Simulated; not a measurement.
# BeS: energy over two strains, part 2 of 3

How does the energy of BeS (F-43m, No. 216; 2 atoms in the cell) change over two coordinates at once? A grid of runs gives the map.

DFT PBE, scalar-relativistic, plane waves, PAW. The steps go on from the part before.

### 7 Point (−8.0 %, −8.0 %)

The COD entry's cell or inner coordinates are ideal or old and differ from later refinements, so a difference from it is no clean test against experiment.

The input, input.yaml:

```yaml
crystal:
  lattice:
    - [-0.0975173984, 2.535452358, 2.535452358]
    - [2.4379349596, 0.0, 2.4379349596]
    - [2.3404175612, 2.3404175612, 0.0975173984]
  atoms:
    - { symbol: Be, position: [0.0, 0.0, 0.0] }
    - { symbol: S, position: [0.75, 0.75, 0.75] }
basis:
  ecutwfc: 520.0
kpoints:
  mp_grid: { grid: [8, 8, 8] }
hamiltonian:
  xc: pbe
  pseudopotentials: { kind: paw }
scf:
  occupations: { method: gaussian, width: 0.05 }
output:
  forces: true
  stress: true
  eigenvalues: true
relax:
  adjacent_minimum: "off"
  f_tol: 0.01
  max_steps: 30
```

Started as:

```sh
> dft run input.yaml --threads 1 --pin off --max-ram 2048MiB --backend cpu --events-out ev --progress --plain --runs-dir out
```

Log, shortened:

```text
[...]
relax step   4: F+E_penalty+E_count = -996.87038057 eV  Δ(F+E_penalty+E_count) = -1.732e-7 eV  max|allowed force component| = 1.473e-3 eV/Å  Δτ_max = 0.0000 Å  (2 SCF iters, accepted)
SCF converged after 2 iterations
Free energy (F): -996.870381 eV
[...]
E sigma→0 (E₀):  -996.870381 eV
Fermi energy:    6.888564 eV
[...]
--- Forces (eV/Å), atoms counted from 1 ---
[...]
--- Band table (eV; the first three rows and the last of 150) ---
  k-point 0: bands = ["-8.4112", "4.8140", "5.2264", "5.6163", "9.6850", "10.8937", "10.9421", "12.2056"]
[...]
--- Relaxed structure (4 steps of the walk, 4 accepted, 0 SCFs on fresh bases) ---
  F+E_penalty+E_count = -996.87038057 eV   max|allowed force component| = 1.473e-3 eV/Å
  atoms:
    - { symbol: Be, position: [0.00646895457222919, 0.0015457809849148416, -0.009560516542058873] }
    - { symbol: S, position: [0.7435310454277708, 0.748454219015085, 0.7595605165420588] }
```

Wall time 34 s (1 thread of Arm Neoverse N1, shared host); peak memory 0.36 GiB.

That is 47.7 meV/atom from the zero.

### 8 Grid point (−2.7 %, −2.7 %)

input.yaml, as its differences from that of step 7:

```diff
@@ -2,5 +2,5 @@
   lattice:
-    - [-0.0975173984, 2.535452358, 2.535452358]
+    - [-0.0325464317, 2.4704813913, 2.4704813913]
     - [2.4379349596, 0.0, 2.4379349596]
-    - [2.3404175612, 2.3404175612, 0.0975173984]
+    - [2.4053885279, 2.4053885279, 0.0325464317]
   atoms:
```

Started as:

```sh
> dft run input.yaml --threads 1 --pin off --max-ram 2048MiB --backend cpu --events-out ev --progress --plain --runs-dir out
```

Log, shortened:

```text
[...]
relax step   4: F+E_penalty+E_count = -996.95515605 eV  Δ(F+E_penalty+E_count) = -5.735e-9 eV  max|allowed force component| = 2.216e-3 eV/Å  Δτ_max = 0.0000 Å  (2 SCF iters, accepted)
SCF converged after 2 iterations
Free energy (F): -996.955156 eV
[...]
E sigma→0 (E₀):  -996.955156 eV
Fermi energy:    6.791026 eV
[...]
--- Forces (eV/Å), atoms counted from 1 ---
[...]
  k-point 0: bands = ["-8.4258", "5.0291", "5.1663", "5.2982", "10.4357", "10.8239", "10.8573", "11.2815"]
[...]
--- Relaxed structure (4 steps of the walk, 4 accepted, 0 SCFs on fresh bases) ---
  F+E_penalty+E_count = -996.95515605 eV   max|allowed force component| = 2.216e-3 eV/Å
  atoms:
    - { symbol: Be, position: [0.0025552125874955148, 0.00014313328942665684, -0.002841479166348829] }
    - { symbol: S, position: [0.7474447874125044, 0.7498568667105735, 0.7528414791663489] }
```

It took 34 s on 1 thread of Arm Neoverse N1, shared host; peak memory 0.36 GiB.

On the map this point reads 5.3 meV/atom.

### 9 The same system, input altered

The input, input.yaml:

```yaml
crystal:
  lattice:
    - [-0.0325464317, 2.4704813913, 2.4704813913]
    - [2.4379349596, 0.0, 2.4379349596]
    - [2.4053885279, 2.4053885279, 0.0325464317]
  atoms:
    - { symbol: Be, position: [0.0025552126, 0.0001431333, -0.0028414792] }
    - { symbol: S, position: [0.7474447874, 0.7498568667, 0.7528414792] }
basis:
  ecutwfc: 520.0
kpoints:
  mp_grid: { grid: [8, 8, 8] }
hamiltonian:
  xc: pbe
  pseudopotentials: { kind: paw }
scf:
  occupations: { method: fermi_dirac, width: 2.0 }
  max_iter: 100
output:
  forces: true
  eigenvalues: true
  stress: true
```

Started as:

```sh
> dft run input.yaml --threads 1 --pin off --max-ram 2048MiB --backend cpu --events-out ev --progress --plain --runs-dir out
```

Log, shortened:

```text
Warning: RAYON_NUM_THREADS=1 ignored (pool sized by the plan → 1); use --threads N
band count auto-derived: 17 (N_el = 8.0; filled up to band 4; 8 by the electrons, moments and atoms)
[...]
[... 4 set-up lines as earlier in the session ...]
[...]
Crystal: 2 atoms, lattice volume = 28.970 Å³
[...]
  atom   2  S      0.08655203     0.00205263    -0.08655203
[...]
--- Stress (GPa, compression-positive) ---
       12.363291       1.107958      -0.017042
        1.107958      12.375471      -1.107958
       -0.017042      -1.107958      12.363291
  P = ⅓ Tr σ = 12.3674 GPa (123.674 kbar)
--- Band table (eV; the first three rows and the last of 150) ---
  k-point 0: bands = ["-8.7506", "4.6944", "4.8157", "4.9323", "10.2887", "10.6958", "10.7187", "11.1099", "17.5842", "17.5954", "19.8397", "21.4650", "21.5208", "21.5895", "26.5138", "32.7452", "33.0546"]
[...]
```

Run time: 14 s. Hardware: 1 thread of Arm Neoverse N1, shared host; peak memory 0.37 GiB.

### 10 Can this result be trusted?

The run converged and reported no error. Convergence says nothing about whether the input makes sense.

Look at the input: scf.occupations.method is fermi_dirac; scf.occupations.width is 2.0. Occupations are smeared over electronvolts, wider than many features of the bands. A Fermi-Dirac width of 2 eV is an electron temperature of 23200 K.

The way back: set scf.occupations.method to gaussian and scf.occupations.width to 0.05.

| run | ending | energy change | pressure (GPa) | gap (eV) | force (eV/Å) | cycles | time |
| --- | --- | --- | --- | --- | --- | --- | --- |
| step 8 | converged | 0 | 0.1 | 2.99 | 0.00 | - | 34 s |
| altered | converged | +637.4 meV/atom (σ→0) | 12.4 | 3.21 | 0.12 | 6 | 14 s |

Changing the smearing moves the energy by +637.4 meV/atom (σ→0 values), and the pressure goes from 0.1 to 12.4 GPa, the gap on the mesh goes from 2.99 to 3.21 eV and the largest force goes from 0.00 to 0.12 eV/Å.

### 11 Grid point (−8.0 %, −5.3 %)

input.yaml, as its differences from that of step 8:

```diff
@@ -2,5 +2,5 @@
   lattice:
-    - [-0.0325464317, 2.4704813913, 2.4704813913]
-    - [2.4379349596, 0.0, 2.4379349596]
-    - [2.4053885279, 2.4053885279, 0.0325464317]
+    - [-0.0975173984, 2.5029059263, 2.5029059263]
+    - [2.4379349596, -0.0325464317, 2.4379349596]
+    - [2.3404175612, 2.3404175612, 0.0649709667]
   atoms:
@@ -21,2 +21,6 @@
   eigenvalues: true
+  write_density: true
+  write_potential: true
+  elf: true
+  volumetric_format: npy
 relax:
```

Started as:

```sh
> dft run input.yaml --threads 1 --pin off --max-ram 2048MiB --backend cpu --events-out ev --progress --plain --runs-dir out
```

Log, shortened:

```text
Warning: output.stress: scf.convergence.dr2_threshold = 1e-7 eV (the SCF's general default) is looser than the 2e-10 eV advised for a printed stress (1e-10 eV for each atom of the cell: 2). What an SCF threshold leaves in a stress goes as its square root, and in the free energy as the [...]
Warning: RAYON_NUM_THREADS=1 ignored (pool sized by the plan → 1); use --threads N
[...]
[... 3 set-up lines as earlier in the session ...]
[...]
        0.581146       6.625889       0.028315
        6.625888       0.854478      -4.378440
        0.028315      -4.378442       0.237942
  P = ⅓ Tr σ = 0.5579 GPa (5.579 kbar)
--- Band table (eV; the first three rows and the last of 260) ---
  k-point 0: bands = ["-8.4158", "4.8625", "5.1981", "5.5450", "9.8651", "10.6925", "11.0926", "11.9732"]
[...]
--- Relaxed structure (4 steps of the walk, 4 accepted, 0 SCFs on fresh bases) ---
  F+E_penalty+E_count = -996.89681594 eV   max|allowed force component| = 9.754e-3 eV/Å
  atoms:
    - { symbol: Be, position: [0.005655788217735665, 0.002311526598178206, -0.007498193005402321] }
    - { symbol: S, position: [0.7443442117822641, 0.7476884734018218, 0.7574981930054023] }
```

Wall time 64 s (1 thread of Arm Neoverse N1, shared host); peak memory 0.42 GiB.

Relaxation path:

```csv
step,E - E(step 1) (eV/cell),largest force component (eV/Å)
1,0.0000,0.3356
2,-0.0063,0.2032
3,-0.0099,0.0097
4,-0.0099,0.0098
```

Step 1 is the start.

Density in a lattice plane of the grid's cell (edges 3.54 and 3.31 Å, at 0.002 of the third edge), which holds Be.

Values in e/Å³, 12 rows by 12 columns:
```
0.12 0.12 0.21 0.28 0.33 0.40 0.46 0.47 0.44 0.39 0.33 0.23
0.22 0.16 0.20 0.28 0.38 0.51 0.64 0.70 0.68 0.57 0.44 0.33
0.25 0.18 0.17 0.23 0.33 0.51 0.72 0.84 0.86 0.76 0.57 0.38
0.26 0.17 0.13 0.16 0.24 0.40 0.64 0.83 0.91 0.86 0.68 0.43
0.26 0.15 0.10 0.10 0.14 0.26 0.45 0.71 0.87 0.87 0.72 0.47
0.26 0.14 0.08 0.07 0.08 0.15 0.27 0.48 0.70 0.79 0.70 0.47
0.27 0.14 0.07 0.05 0.05 0.08 0.14 0.28 0.46 0.60 0.61 0.45
0.27 0.15 0.08 0.05 0.04 0.05 0.08 0.16 0.28 0.41 0.48 0.41
0.27 0.17 0.10 0.06 0.05 0.05 0.07 0.11 0.17 0.27 0.36 0.35
0.24 0.18 0.13 0.10 0.08 0.08 0.08 0.10 0.14 0.19 0.25 0.26
0.13 0.16 0.17 0.15 0.14 0.14 0.15 0.16 0.17 0.19 0.19 0.15
0.05 0.11 0.20 0.22 0.24 0.25 0.27 0.27 0.26 0.25 0.23 0.13
```
Columns run along the first of these edges and rows up along the second, over one cell in 12 and 12 even steps from the bottom left corner. Atoms in the plane (fractional): Be at (0.01, 0.99).

ELF in the same plane.

Values, 12 rows by 12 columns:
```
0.01 0.01 0.16 0.65 0.82 0.82 0.80 0.79 0.82 0.81 0.69 0.26
0.21 0.04 0.15 0.66 0.86 0.87 0.85 0.82 0.84 0.87 0.86 0.68
0.58 0.20 0.17 0.55 0.83 0.87 0.86 0.80 0.79 0.85 0.88 0.82
0.70 0.37 0.18 0.36 0.69 0.82 0.85 0.80 0.75 0.80 0.85 0.82
0.69 0.42 0.17 0.19 0.43 0.69 0.80 0.81 0.79 0.80 0.82 0.79
0.67 0.42 0.15 0.09 0.17 0.44 0.68 0.79 0.84 0.85 0.84 0.79
0.68 0.41 0.14 0.05 0.05 0.17 0.42 0.67 0.82 0.87 0.88 0.82
0.69 0.40 0.14 0.05 0.03 0.05 0.15 0.40 0.67 0.82 0.87 0.83
0.60 0.36 0.16 0.08 0.05 0.05 0.07 0.16 0.35 0.58 0.73 0.73
0.25 0.21 0.18 0.16 0.16 0.17 0.16 0.16 0.19 0.23 0.27 0.29
0.02 0.05 0.18 0.33 0.42 0.44 0.44 0.40 0.34 0.23 0.07 0.02
0.00 0.01 0.16 0.53 0.68 0.70 0.69 0.69 0.68 0.55 0.21 0.01
```
Columns run along the first of these edges and rows up along the second, over one cell in 12 and 12 even steps from the bottom left corner. Atoms in the plane (fractional): Be at (0.01, 0.99).

Both are smooth fields of the valence electrons: close to the nuclei they are not physical.

Outside the cores ELF peaks at 0.94 on the S–Be line, 1.0 Å from S.

Energy on the map's scale: 34.5 meV/atom.

### 12 The run at (−5.3 %, −2.7 %)

The input, input.yaml:

```yaml
crystal:
  lattice:
    - [-0.0649709667, 2.4704813913, 2.4704813913]
    - [2.4379349596, -0.032424535, 2.4379349596]
    - [2.3729639929, 2.3729639929, 0.0325464317]
  atoms:
    - { symbol: Be, position: [0.0, 0.0, 0.0] }
    - { symbol: S, position: [0.75, 0.75, 0.75] }
basis:
  ecutwfc: 520.0
kpoints:
  mp_grid: { grid: [8, 8, 8] }
hamiltonian:
  xc: pbe
  pseudopotentials: { kind: paw }
scf:
  occupations: { method: gaussian, width: 0.05 }
output:
  forces: true
  stress: true
  eigenvalues: true
relax:
  adjacent_minimum: "off"
  f_tol: 0.01
  max_steps: 30
```

Started as:

```sh
> dft run input.yaml --threads 1 --pin off --max-ram 2048MiB --backend cpu --events-out ev --progress --plain --runs-dir out
```

Log, shortened:

```text
Warning: output.stress: scf.convergence.dr2_threshold = 1e-7 eV (the SCF's general default) is looser than the 2e-10 eV advised for a printed stress (1e-10 eV for each atom of the cell: 2). What an SCF threshold leaves in a stress goes as its square root, and in the free energy as the [...]
Warning: RAYON_NUM_THREADS=1 ignored (pool sized by the plan → 1); use --threads N
[...]
[... 3 set-up lines as earlier in the session ...]
[...]
        0.263893       4.404038       0.008768
        4.404038       0.331897      -2.196472
        0.008768      -2.196473       0.060447
  P = ⅓ Tr σ = 0.2187 GPa (2.187 kbar)
--- Band table (eV; the first three rows and the last of 260) ---
  k-point 0: bands = ["-8.4230", "4.9655", "5.1673", "5.3918", "10.2405", "10.6573", "11.0506", "11.5116"]
[...]
--- Relaxed structure (4 steps of the walk, 4 accepted, 0 SCFs on fresh bases) ---
  F+E_penalty+E_count = -996.93926658 eV   max|allowed force component| = 4.239e-3 eV/Å
  atoms:
    - { symbol: Be, position: [0.003732009006441838, 0.0016531192703212291, -0.004311858193874921] }
    - { symbol: S, position: [0.746267990993558, 0.7483468807296788, 0.7543118581938749] }
```

Run time: 58 s. Hardware: 1 thread of Arm Neoverse N1, shared host; peak memory 0.42 GiB.

The steps of the relaxation:

| step | E - E(step 1) (eV/cell) | largest force component (eV/Å) |
| --- | --- | --- |
| 1 | 0.0000 | 0.2159 |
| 2 | -0.0023 | 0.1313 |
| 3 | -0.0036 | 0.0042 |
| 4 | -0.0036 | 0.0042 |

Step 1 is the start.

Energy on the map's scale: 13.3 meV/atom.

(Part 2 of 3 ends here.)
